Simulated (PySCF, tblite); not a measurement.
# CH₂Cl₂: changes of charge, electronic excitations, EPR parameters

Wanted: changes of charge, electronic excitations, EPR parameters for CH₂Cl₂ (`ClCCl`).

Computed with tblite 0.8.0 and PySCF 2.14.0 and routines of our own; the level stands in each step. Atoms count from 0.

**Experimental background.**

The compiled enthalpy of formation of gaseous CH₂Cl₂ from the elements at 298 K is −22.1 kcal/mol [1] or −95.40 kJ/mol [2], the former being about 3 kJ/mol less negative. The compiled value for 0 K is −88.5 kJ/mol [3], and should be compared with the other two only after thermal correction. Vaporisation of the pure liquid at 298.15 K takes 28.56 kJ/mol [2]. Atomization of the gas to C, 2 H and 2 Cl is put at 355 kcal/mol [15], a rounded figure that rests on an older heat of formation. A static atomization energy is larger than the measured enthalpy, because the molecule's zero-point energy of roughly 18 kcal/mol is only partly offset by thermal terms of a few kcal/mol.

Compiled electric dipole moments are 5.40 × 10⁻³⁰ C m [5], an older value, 5.34 × 10⁻³⁰ C m [6] and 1.60 D [7]; the last two agree on conversion. The compiled mean polarizability volume is 6.80 × 10⁻²⁴ cm³ [6]. The first ionisation energy is given as 11.32 eV [8], and gas-phase photoelectron spectroscopy places the Cl 2s level at 277.6 eV [12]. Resonant annihilation of positrons in the low-pressure gas gives a measured binding energy of 32 ± 4 meV for a positron attached to the neutral molecule [4].

For ³⁵Cl, the compiled quadrupole coupling components along the a, b and c inertial axes are −41.8, 2.6 and 39.2 MHz [13]. The b component is an old value, and later work gives a somewhat smaller one. These axes do not follow the C–Cl bonds, so a computed tensor has to be rotated into the inertial frame before comparison. An older coupling constant along the bond, from hyperfine structure in the microwave rotational spectrum of the gas, has a magnitude of 78.4 MHz [14]. This is exactly twice the c component, which suggests that it was derived from the same kind of data by assuming a field gradient symmetric about the bond, so it should not be taken as an independent check.

Compiled NMR parameters are a methylene ¹H shift of 5.3 ppm [11], a one-bond C–H coupling of 178.0 Hz [9] and a geminal H–H coupling of −7.5 Hz [10]. They most likely refer to the liquid or a solution rather than the gas, and so serve as general guides rather than fine tests of a calculation on the isolated molecule.

Sources

[1] a printed reference work, on standard thermodynamic properties of inorganic and organic compounds
[2] a printed reference work, on physical properties of chlorinated organic solvents
[3] a printed reference work, on enthalpies of formation of small atmospheric molecules
[4] "Effect of chlorination on positron binding to hydrocarbons: experiment and theory" (2021, arXiv:2104.05338)
[5] a printed reference work, on molecular polarisabilities and hyperpolarisabilities of small molecules
[6] a printed reference work, on molecular dipole moments, polarizabilities and electron affinities
[7] a printed reference work, on intermolecular forces, dipole moments and molecular polarizabilities
[8] a printed reference work, on gas-phase proton affinities and ionisation energies
[9] a printed reference work, on carbon-13 NMR shifts and coupling constants
[10] a printed reference work, on proton NMR spin systems and coupling constants
[11] a printed reference work, on proton NMR shifts, units and azeotrope tables
[12] a printed reference work, on core-electron binding energies of compounds by photoelectron spectroscopy
[13] a printed reference work, on nuclear quadrupole coupling constants in molecules
[14] a printed reference work, on nuclear quadrupole resonance coupling constants and chemical shifts
[15] a printed reference work, on atomization energies and formation heats of organic molecules

This is context; the session makes no direct comparison.

### Step 1. The system as given

5 atoms, charge 0, multiplicity 1; geometry from: start built from the parent or by distance geometry.

### Step 2. Relaxing the molecule with GFN2-xTB

The job: settings as JSON, then the geometry in Å.

```
{"job": {"kind": "relax", "xc": "GFN2-xTB", "basis": "xTB"}, "charge": 0, "multiplicity": 1}
Cl    -1.425100     0.879700    -0.037900
C     -0.009900    -0.128000    -0.032600
Cl     1.490100     0.842500    -0.038800
H     -0.009400    -0.715500     0.913300
H     -0.028400    -0.873000    -0.838300
```

Command:

```bash
$ OMP_NUM_THREADS=1 python redox_run.py task.json out
```

This one command runs all jobs of the session in turn.

Log:

```text
step      E/eV     max force
  0    -333.17274    1.426
  1    -333.20203    0.468
  2    -333.21373    0.438
  3    -333.22201    0.360
  4    -333.22698    0.239
  5    -333.22853    0.138
  6    -333.22923    0.063
  7    -333.22943    0.043
  8    -333.22957    0.041
  9    -333.22967    0.046
 10    -333.22974    0.031
 11    -333.22976    0.011
 12    -333.22976    0.008
```

Along the way:

```csv
step,energy from step 0 (eV),largest force (eV/Å)
0,0.0000,1.4264
1,-0.0293,0.4679
2,-0.0410,0.4384
3,-0.0493,0.3605
4,-0.0542,0.2388
5,-0.0558,0.1379
6,-0.0565,0.0633
7,-0.0567,0.0428
8,-0.0568,0.0405
9,-0.0569,0.0463
10,-0.0570,0.0309
11,-0.0570,0.0108
12,-0.0570,0.0083
```

Close pairs (by a distance rule), those that changed most:

```csv
bond,before (Å),after (Å),change (Å)
Cl0–C1,1.737,1.772,+0.034
C1–H3,1.114,1.089,-0.025
C1–Cl2,1.787,1.771,-0.015
C1–H4,1.098,1.089,-0.009
```

The next job starts from the end point, and lists it.

### Step 3. Vibrational analysis with GFN2-xTB

The job: settings as JSON, then the geometry in Å.

```
{"job": {"kind": "ir", "xc": "GFN2-xTB", "basis": "xTB"}, "charge": 0, "multiplicity": 1}
Cl    -1.441026     0.873065    -0.054736
C      0.000424    -0.155417     0.003053
Cl     1.481748     0.813814    -0.062034
H     -0.008632    -0.708780     0.940813
H     -0.015269    -0.816978    -0.861466
```

Log:

```text
mode    cm-1     km/mol
  1     257.1      2.14
  2     663.0     15.96
  3     686.3      7.28
  4     865.5      1.76
  5    1099.5      0.00
  6    1177.7    102.20
  7    1372.1      0.77
  8    2975.5      1.48
  9    2986.3      3.52
ZPE 72.273  H(298)-E 84.385  G(298)-E 3.414 kJ/mol  S 271.58 J/(mol K)
```

Which atoms move in the most intense modes:

```csv
cm⁻¹,km/mol,atoms
257,2.1,"Cl2 43 %, Cl0 43 %, C1 12 %"
663,16.0,"C1 72 %, Cl0 12 %, Cl2 11 %"
686,7.3,"C1 63 %, Cl2 15 %, Cl0 15 %"
866,1.8,"H4 36 %, H3 36 %, C1 26 %"
1178,102.2,"H4 45 %, H3 45 %"
1372,0.8,"H4 46 %, H3 46 %"
2976,1.5,"H3 56 %, H4 40 %"
2986,3.5,"H4 53 %, H3 37 %"
```

### Step 4. Optimising the geometry at PBE0-D3(BJ)/def2-SVP

The job: settings as JSON, then the geometry in Å.

```
{"job": {"xc": "PBE0", "basis": "def2-SVP", "d3": "d3bj", "grid": 1, "kind": "geom"}, "charge": 0, "multiplicity": 1}
Cl    -1.441026     0.873065    -0.054736
C      0.000424    -0.155417     0.003053
Cl     1.481748     0.813814    -0.062034
H     -0.008632    -0.708780     0.940813
H     -0.015269    -0.816978    -0.861466
```

Log:

```text
step   0  E = -959.03228491  max force = 0.012276
step   1  E = -959.03254613  max force = 0.003541
step   2  E = -959.03257380  max force = 0.000288
step   3  E = -959.03258105  max force = 0.000703
step   4  E = -959.03252075  max force = 0.003240
step   5  E = -959.03255530  max force = 0.002499
step   6  E = -959.03257464  max force = 0.000195
step   7  E = -959.03257473  max force = 0.000017
optimisation converged
```

Wall time 7.4 s (1 thread of Arm Neoverse V2, shared host).

Relaxation path: (the energy doesn't fall at every step)

```csv
step,energy from step 0 (eV),largest force component (eV/Å)
0,0.0000,0.6313
1,-0.0071,0.1821
2,-0.0079,0.0148
3,-0.0081,0.0361
4,-0.0064,0.1666
5,-0.0074,0.1285
6,-0.0079,0.0100
7,-0.0079,0.0009
```

Close pairs (by a distance rule), those that changed most:

```csv
bond,before (Å),after (Å),change (Å)
C1–H4,1.089,1.096,+0.007
C1–H3,1.089,1.096,+0.007
Cl0–C1,1.772,1.768,-0.004
C1–Cl2,1.771,1.768,-0.004
```

The final coordinates are the input of the step that follows.

```csv
at the end point,value
point group (found at 0.08 Å tolerance),C2v
"rotational constants (GHz, main isotopes)","32.749, 3.276, 3.036"
dipole moment (D),1.69
```

### Step 5. Harmonic vibrations (CH2Cl2): PBE0-D3(BJ)/def2-SVP

The job: settings as JSON, then the geometry in Å.

```
{"job": {"xc": "PBE0", "basis": "def2-SVP", "d3": "d3bj", "grid": 2, "kind": "hessian"}, "charge": 0, "multiplicity": 1}
Cl    -1.526114     0.622429    -0.390934
C      0.013138    -0.116602     0.066378
Cl     1.421969     0.788172    -0.500534
H      0.056623    -0.167552     1.160175
H      0.053347    -1.120984    -0.370058
```

Log:

```text
coarse grid: 5576 points
cycle   1  E = -958.9084936282  dE =  1.734e-01  |g| = 3.175e-01  |ddm| = 2.159e+00
cycle   2  E = -958.8807825382  dE =  2.771e-02  |g| = 4.708e-01  |ddm| = 7.734e-01
cycle   3  E = -958.9364009662  dE = -5.562e-02  |g| = 2.870e-02  |ddm| = 4.370e-01
cycle   4  E = -958.9365966868  dE = -1.957e-04  |g| = 7.592e-03  |ddm| = 4.383e-02
cycle   5  E = -958.9366107770  dE = -1.409e-05  |g| = 9.320e-04  |ddm| = 9.847e-03
cycle   6  E = -958.9366109984  dE = -2.214e-07  |g| = 2.449e-04  |ddm| = 1.316e-03
final grid: 45448 points
cycle   7  E = -959.0325644248  dE = -7.128e-06  |g| = 3.806e-03  |ddm| = 1.080e-02
cycle   8  E = -959.0325624941  dE =  1.931e-06  |g| = 4.725e-03  |ddm| = 7.383e-03
cycle   9  E = -959.0325680459  dE = -5.552e-06  |g| = 6.569e-04  |ddm| = 4.169e-03
cycle  10  E = -959.0325681579  dE = -1.119e-07  |g| = 3.002e-05  |ddm| = 8.596e-04
cycle  11  E = -959.0325681581  dE = -2.028e-10  |g| = 9.046e-06  |ddm| = 3.596e-05
cycle  12  E = -959.0325681581  dE = -1.728e-11  |g| = 1.107e-06  |ddm| = 1.080e-05
converged SCF energy = -959.0325681581

mode    cm-1
  1     287.4
  2     734.6
  3     780.0
  4     897.5
  5    1164.8
  6    1279.3
  7    1444.1
  8    3130.9
  9    3221.4
ZPE 77.398  H(298)-E 89.184  G(298)-E 8.761 kJ/mol  S 269.74 J/(mol K)
```

Run time: 17 s. Hardware: 1 thread of Arm Neoverse V2, shared host; peak memory 0.78 GiB.

Zero-point energy 77.40 kJ/mol (xTB gave 72.27).

### Step 6. Single point (CH2Cl2): wB97X-D3(BJ)/ma-def2-TZVP

Geometry: PBE0-D3(BJ)/def2-SVP.

The job: settings as JSON, then the geometry in Å.

```
{"job": {"kind": "sp", "xc": "wB97X", "basis": "ma-def2-TZVP", "d3": "d3bj", "grid": 2}, "charge": 0, "multiplicity": 1}
Cl    -1.526114     0.622429    -0.390934
C      0.013138    -0.116602     0.066378
Cl     1.421969     0.788172    -0.500534
H      0.056623    -0.167552     1.160175
H      0.053347    -1.120984    -0.370058
```

Log:

```text
coarse grid: 5576 points
cycle   1  E = -959.7219988274  dE =  2.562e-01  |g| = 4.837e-01  |ddm| = 1.496e+00
cycle   2  E = -959.7255157962  dE = -3.517e-03  |g| = 5.380e-01  |ddm| = 6.273e-01
cycle   3  E = -959.7891747336  dE = -6.366e-02  |g| = 2.594e-02  |ddm| = 2.802e-01
cycle   4  E = -959.7895061170  dE = -3.314e-04  |g| = 7.460e-03  |ddm| = 4.060e-02
cycle   5  E = -959.7895446811  dE = -3.856e-05  |g| = 3.012e-03  |ddm| = 1.742e-02
cycle   6  E = -959.7895488124  dE = -4.131e-06  |g| = 7.866e-04  |ddm| = 5.514e-03
final grid: 45448 points
cycle   7  E = -959.7801337526  dE = -2.556e-05  |g| = 6.303e-03  |ddm| = 1.917e-02
cycle   8  E = -959.7801359442  dE = -2.192e-06  |g| = 2.804e-03  |ddm| = 4.436e-03
cycle   9  E = -959.7801366054  dE = -6.613e-07  |g| = 1.662e-04  |ddm| = 1.743e-03
cycle  10  E = -959.7801366165  dE = -1.104e-08  |g| = 5.808e-05  |ddm| = 2.350e-04
cycle  11  E = -959.7801366185  dE = -2.060e-09  |g| = 1.413e-05  |ddm| = 1.184e-04
converged SCF energy = -959.7801366185
```

It took 2.5 s on 1 thread of Arm Neoverse V2, shared host.

### Step 7. Single point (CH₂Cl₂+ (doublet)): wB97X-D3(BJ)/ma-def2-TZVP

Geometry: PBE0-D3(BJ)/def2-SVP, that of another charge or spin state.

The job: settings as JSON, then the geometry in Å.

```
{"job": {"kind": "sp", "xc": "wB97X", "basis": "ma-def2-TZVP", "d3": "d3bj", "grid": 2}, "charge": 1, "multiplicity": 2}
Cl    -1.526114     0.622429    -0.390934
C      0.013138    -0.116602     0.066378
Cl     1.421969     0.788172    -0.500534
H      0.056623    -0.167552     1.160175
H      0.053347    -1.120984    -0.370058
```

Log:

```text
final grid: 45448 points
cycle   1  E = -959.3570953807  dE = -8.390e-11  |g| = 4.488e-06  |ddm| = 1.173e-05
converged SCF energy = -959.3570953807
```

It took 11 s on 1 thread of Arm Neoverse V2, shared host.

### Step 8. Relaxing the molecule with GFN2-xTB

This step treats CH2Cl2+ (doublet), labelled `ClC[Cl+]` (the label fixes atoms and charge, not where charge and spin sit).

The job: settings as JSON, then the geometry in Å.

```
{"job": {"kind": "relax", "xc": "GFN2-xTB", "basis": "xTB"}, "charge": 1, "multiplicity": 2}
Cl    -1.509900     0.616300    -0.396200
C      0.002400    -0.107900     0.043400
Cl     1.439400     0.780600    -0.497300
H      0.054100    -0.152900     1.139600
H      0.050100    -1.124800    -0.358700
```

Log:

```text
step      E/eV     max force
  0    -318.38763    0.572
  1    -318.39474    0.272
  2    -318.39807    0.122
  3    -318.39858    0.105
  4    -318.39924    0.080
  5    -318.39957    0.076
  6    -318.39981    0.039
  7    -318.39986    0.017
  8    -318.39988    0.017
  9    -318.39990    0.022
 10    -318.39992    0.016
 11    -318.39993    0.005
```

Hardware: 1 thread of Arm Neoverse V2, shared host.

Step by step:

```csv
step,energy from step 0 (eV),largest force (eV/Å)
0,0.0000,0.5718
1,-0.0071,0.2725
2,-0.0104,0.1221
3,-0.0109,0.1049
4,-0.0116,0.0801
5,-0.0119,0.0758
6,-0.0122,0.0393
7,-0.0122,0.0175
8,-0.0122,0.0174
9,-0.0123,0.0223
10,-0.0123,0.0163
11,-0.0123,0.0055
```

Distances of close pairs at the start and the end, largest changes first:

```csv
bond,before (Å),after (Å),change (Å)
Cl0–C1,1.733,1.754,+0.021
C1–Cl2,1.774,1.754,-0.020
C1–H4,1.095,1.107,+0.012
C1–H3,1.098,1.107,+0.009
```

The end geometry stands in the next job.

### Step 9. Harmonic vibrations with GFN2-xTB

The job: settings as JSON, then the geometry in Å.

```
{"job": {"kind": "ir", "xc": "GFN2-xTB", "basis": "xTB"}, "charge": 1, "multiplicity": 2}
Cl    -1.523835     0.623189    -0.407331
C      0.013936    -0.089842     0.044454
Cl     1.436804     0.776780    -0.505186
H      0.054850    -0.175033     1.147375
H      0.054452    -1.123926    -0.348656
```

Log:

```text
mode    cm-1     km/mol
  1     275.4      2.61
  2     622.6     14.85
  3     679.7      8.03
  4     682.3      1.62
  5     950.9      0.02
  6    1085.5      2.00
  7    1204.7     90.08
  8    2751.7    134.36
  9    2789.1    114.31
ZPE 66.046  H(298)-E 78.398  G(298)-E -4.502 kJ/mol  S 278.05 J/(mol K)
```

Hardware: 1 thread of Arm Neoverse V2, shared host.

The strongest bands and the atoms that carry them (share of the mass-weighted mode):

```csv
cm⁻¹,km/mol,atoms
275,2.6,"Cl2 42 %, Cl0 42 %, C1 14 %"
623,14.8,"H3 34 %, H4 34 %, C1 29 %"
680,8.0,"C1 62 %, Cl0 16 %, Cl2 16 %"
682,1.6,"C1 75 %, Cl2 11 %, Cl0 11 %"
1086,2.0,"H4 46 %, H3 46 %"
1205,90.1,"H4 47 %, H3 47 %"
2752,134.4,"H4 46 %, H3 45 %"
2789,114.3,"H3 49 %, H4 47 %"
```

### Step 10. Optimising the geometry at PBE0-D3(BJ)/def2-SVP

This step treats CH₂Cl₂+ (doublet), labelled `ClC[Cl+]` (the label fixes atoms and charge, not where charge and spin sit).

The job: settings as JSON, then the geometry in Å.

```
{"job": {"xc": "PBE0", "basis": "def2-SVP", "d3": "d3bj", "grid": 1, "kind": "geom"}, "charge": 1, "multiplicity": 2}
Cl    -1.523835     0.623189    -0.407331
C      0.013936    -0.089842     0.044454
Cl     1.436804     0.776780    -0.505186
H      0.054850    -0.175033     1.147375
H      0.054452    -1.123926    -0.348656
```

Log:

```text
step   0  E = -958.63011798  max force = 0.029604
step   1  E = -958.63122374  max force = 0.015756
step   2  E = -958.63204832  max force = 0.011281
step   3  E = -958.63237819  max force = 0.001489
step   4  E = -958.63238255  max force = 0.000147
optimisation converged
```

Run time: 8.3 s. Hardware: 1 thread of Arm Neoverse V2, shared host.

The steps of the relaxation:

```csv
step,energy from step 0 (eV),largest force component (eV/Å)
0,0.0000,1.5223
1,-0.0301,0.8102
2,-0.0525,0.5801
3,-0.0615,0.0766
4,-0.0616,0.0076
```

Close pairs (by a distance rule), those that changed most:

```csv
bond,before (Å),after (Å),change (Å)
C1–Cl2,1.754,1.711,-0.043
Cl0–C1,1.754,1.711,-0.043
C1–H3,1.107,1.125,+0.018
C1–H4,1.107,1.125,+0.018
```

The end geometry stands in the next job.

```csv
at the end point,value
point group (found at 0.08 Å tolerance),C2v
"rotational constants (GHz, main isotopes)","38.279, 3.267, 3.066"
⟨S²⟩,0.752
```

### Step 11. Harmonic vibrations (CH2Cl2+ (doublet), ClC[Cl+]): PBE0-D3(BJ)/def2-SVP

The job: settings as JSON, then the geometry in Å.

```
{"job": {"xc": "PBE0", "basis": "def2-SVP", "d3": "d3bj", "grid": 2, "kind": "hessian"}, "charge": 1, "multiplicity": 2}
Cl    -1.655556    -0.218545     0.124621
C      0.041816    -0.036283     0.010224
Cl     0.697081     1.298597    -0.836239
H      0.475666    -0.051107     1.047843
H      0.477451    -0.981440    -0.416109
```

Log:

```text
coarse grid: 5576 points
cycle   1  E = -958.4848442325  dE =  6.916e-01  |g| = 2.876e-01  |ddm| = 1.615e+00
cycle   2  E = -958.4261452196  dE =  5.870e-02  |g| = 4.680e-01  |ddm| = 6.545e-01
cycle   3  E = -958.5362042394  dE = -1.101e-01  |g| = 2.245e-02  |ddm| = 3.949e-01
cycle   4  E = -958.5364738101  dE = -2.696e-04  |g| = 9.086e-03  |ddm| = 3.872e-02
cycle   5  E = -958.5365182732  dE = -4.446e-05  |g| = 1.581e-03  |ddm| = 1.198e-02
cycle   6  E = -958.5365215093  dE = -3.236e-06  |g| = 9.332e-04  |ddm| = 3.355e-03
final grid: 45448 points
cycle   7  E = -958.6323590176  dE = -4.466e-06  |g| = 3.038e-03  |ddm| = 7.213e-03
cycle   8  E = -958.6323469995  dE =  1.202e-05  |g| = 5.381e-03  |ddm| = 9.210e-03
cycle   9  E = -958.6323632721  dE = -1.627e-05  |g| = 1.143e-03  |ddm| = 7.601e-03
cycle  10  E = -958.6323640931  dE = -8.210e-07  |g| = 2.942e-04  |ddm| = 1.947e-03
cycle  11  E = -958.6323641448  dE = -5.164e-08  |g| = 2.467e-05  |ddm| = 3.831e-04
cycle  12  E = -958.6323641454  dE = -6.537e-10  |g| = 1.225e-05  |ddm| = 4.982e-05
cycle  13  E = -958.6323641456  dE = -1.414e-10  |g| = 4.928e-06  |ddm| = 2.330e-05
cycle  14  E = -958.6323641456  dE = -3.138e-11  |g| = 1.740e-06  |ddm| = 1.309e-05
converged SCF energy = -958.6323641456

mode    cm-1
  1     320.6
  2     498.4
  3     722.4
  4     889.6
  5    1006.1
  6    1089.8
  7    1148.2
  8    2836.4
  9    2877.0
ZPE 68.119  H(298)-E 80.300  G(298)-E -2.123 kJ/mol  S 276.45 J/(mol K)
```

Run time: 34 s. Hardware: 1 thread of Arm Neoverse V2, shared host; peak memory 0.83 GiB.

Zero-point energy 68.12 kJ/mol (xTB gave 66.05).

### Step 12. Single point (CH₂Cl₂): wB97X-D3(BJ)/ma-def2-TZVP

Geometry: PBE0-D3(BJ)/def2-SVP, that of another charge or spin state.

The job: settings as JSON, then the geometry in Å.

```
{"job": {"kind": "sp", "xc": "wB97X", "basis": "ma-def2-TZVP", "d3": "d3bj", "grid": 2}, "charge": 0, "multiplicity": 1}
Cl    -1.655556    -0.218545     0.124621
C      0.041816    -0.036283     0.010224
Cl     0.697081     1.298597    -0.836239
H      0.475666    -0.051107     1.047843
H      0.477451    -0.981440    -0.416109
```

Log:

```text
coarse grid: 5576 points
cycle   1  E = -959.7245335116  dE =  3.673e-01  |g| = 4.549e-01  |ddm| = 1.533e+00
cycle   2  E = -959.7301306878  dE = -5.597e-03  |g| = 4.894e-01  |ddm| = 5.703e-01
cycle   3  E = -959.7820334423  dE = -5.190e-02  |g| = 2.299e-02  |ddm| = 2.512e-01
cycle   4  E = -959.7823171601  dE = -2.837e-04  |g| = 7.385e-03  |ddm| = 3.954e-02
cycle   5  E = -959.7823504804  dE = -3.332e-05  |g| = 3.006e-03  |ddm| = 1.637e-02
cycle   6  E = -959.7823543899  dE = -3.910e-06  |g| = 6.965e-04  |ddm| = 5.562e-03
final grid: 45448 points
cycle   7  E = -959.7730042832  dE = -2.481e-05  |g| = 6.135e-03  |ddm| = 1.911e-02
cycle   8  E = -959.7730062201  dE = -1.937e-06  |g| = 2.690e-03  |ddm| = 4.112e-03
cycle   9  E = -959.7730068024  dE = -5.823e-07  |g| = 1.487e-04  |ddm| = 1.639e-03
cycle  10  E = -959.7730068105  dE = -8.084e-09  |g| = 5.089e-05  |ddm| = 2.065e-04
converged SCF energy = -959.7730068105
```

Run time: 2.3 s. Hardware: 1 thread of Arm Neoverse V2, shared host.

### Step 13. Single point (CH₂Cl₂+ (doublet), ClC[Cl+]): wB97X-D3(BJ)/ma-def2-TZVP

Geometry: PBE0-D3(BJ)/def2-SVP.

The job: settings as JSON, then the geometry in Å.

```
{"job": {"kind": "sp", "xc": "wB97X", "basis": "ma-def2-TZVP", "d3": "d3bj", "grid": 2}, "charge": 1, "multiplicity": 2}
Cl    -1.655556    -0.218545     0.124621
C      0.041816    -0.036283     0.010224
Cl     0.697081     1.298597    -0.836239
H      0.475666    -0.051107     1.047843
H      0.477451    -0.981440    -0.416109
```

Log:

```text
final grid: 45448 points
cycle   1  E = -959.3574859166  dE = -1.982e-02  |g| = 1.125e-01  |ddm| = 2.920e-01
cycle   2  E = -959.3598346519  dE = -2.349e-03  |g| = 7.485e-02  |ddm| = 1.290e-01
cycle   3  E = -959.3620364826  dE = -2.202e-03  |g| = 1.543e-02  |ddm| = 4.328e-02
cycle   4  E = -959.3621365894  dE = -1.001e-04  |g| = 2.803e-03  |ddm| = 9.855e-03
cycle   5  E = -959.3621437009  dE = -7.112e-06  |g| = 7.278e-04  |ddm| = 4.021e-03
cycle   6  E = -959.3621443799  dE = -6.790e-07  |g| = 2.793e-04  |ddm| = 1.080e-03
cycle   7  E = -959.3621444825  dE = -1.025e-07  |g| = 9.665e-05  |ddm| = 3.729e-04
cycle   8  E = -959.3621445054  dE = -2.294e-08  |g| = 2.977e-05  |ddm| = 2.402e-04
cycle   9  E = -959.3621445073  dE = -1.834e-09  |g| = 8.902e-06  |ddm| = 6.505e-05
converged SCF energy = -959.3621445073
```

Run time: 4.8 s. Hardware: 1 thread of Arm Neoverse V2, shared host.

### Step 14. Single point (CH₂Cl₂): wB97X-D3(BJ)/ma-def2-TZVP in acetonitrile

Geometry: PBE0-D3(BJ)/def2-SVP.

The job: settings as JSON, then the geometry in Å.

```
{"job": {"kind": "sp", "xc": "wB97X", "basis": "ma-def2-TZVP", "d3": "d3bj", "grid": 2, "solvent": "acetonitrile"}, "charge": 0, "multiplicity": 1}
Cl    -1.526114     0.622429    -0.390934
C      0.013138    -0.116602     0.066378
Cl     1.421969     0.788172    -0.500534
H      0.056623    -0.167552     1.160175
H      0.053347    -1.120984    -0.370058
```

Log:

```text
final grid: 45448 points
cycle   1  E = -959.7852167321  dE = -6.762e-04  |g| = 1.453e-02  |ddm| = 8.663e-02
cycle   2  E = -959.7852834475  dE = -6.672e-05  |g| = 9.888e-03  |ddm| = 3.144e-02
cycle   3  E = -959.7853064918  dE = -2.304e-05  |g| = 2.517e-03  |ddm| = 8.624e-03
cycle   4  E = -959.7853100127  dE = -3.521e-06  |g| = 7.065e-04  |ddm| = 7.011e-03
cycle   5  E = -959.7853102725  dE = -2.598e-07  |g| = 1.283e-04  |ddm| = 1.992e-03
cycle   6  E = -959.7853102799  dE = -7.381e-09  |g| = 3.337e-05  |ddm| = 2.279e-04
converged SCF energy = -959.7853102799
```

Wall time 2.2 s (1 thread of Arm Neoverse V2, shared host).

[end of part 1 of 3]
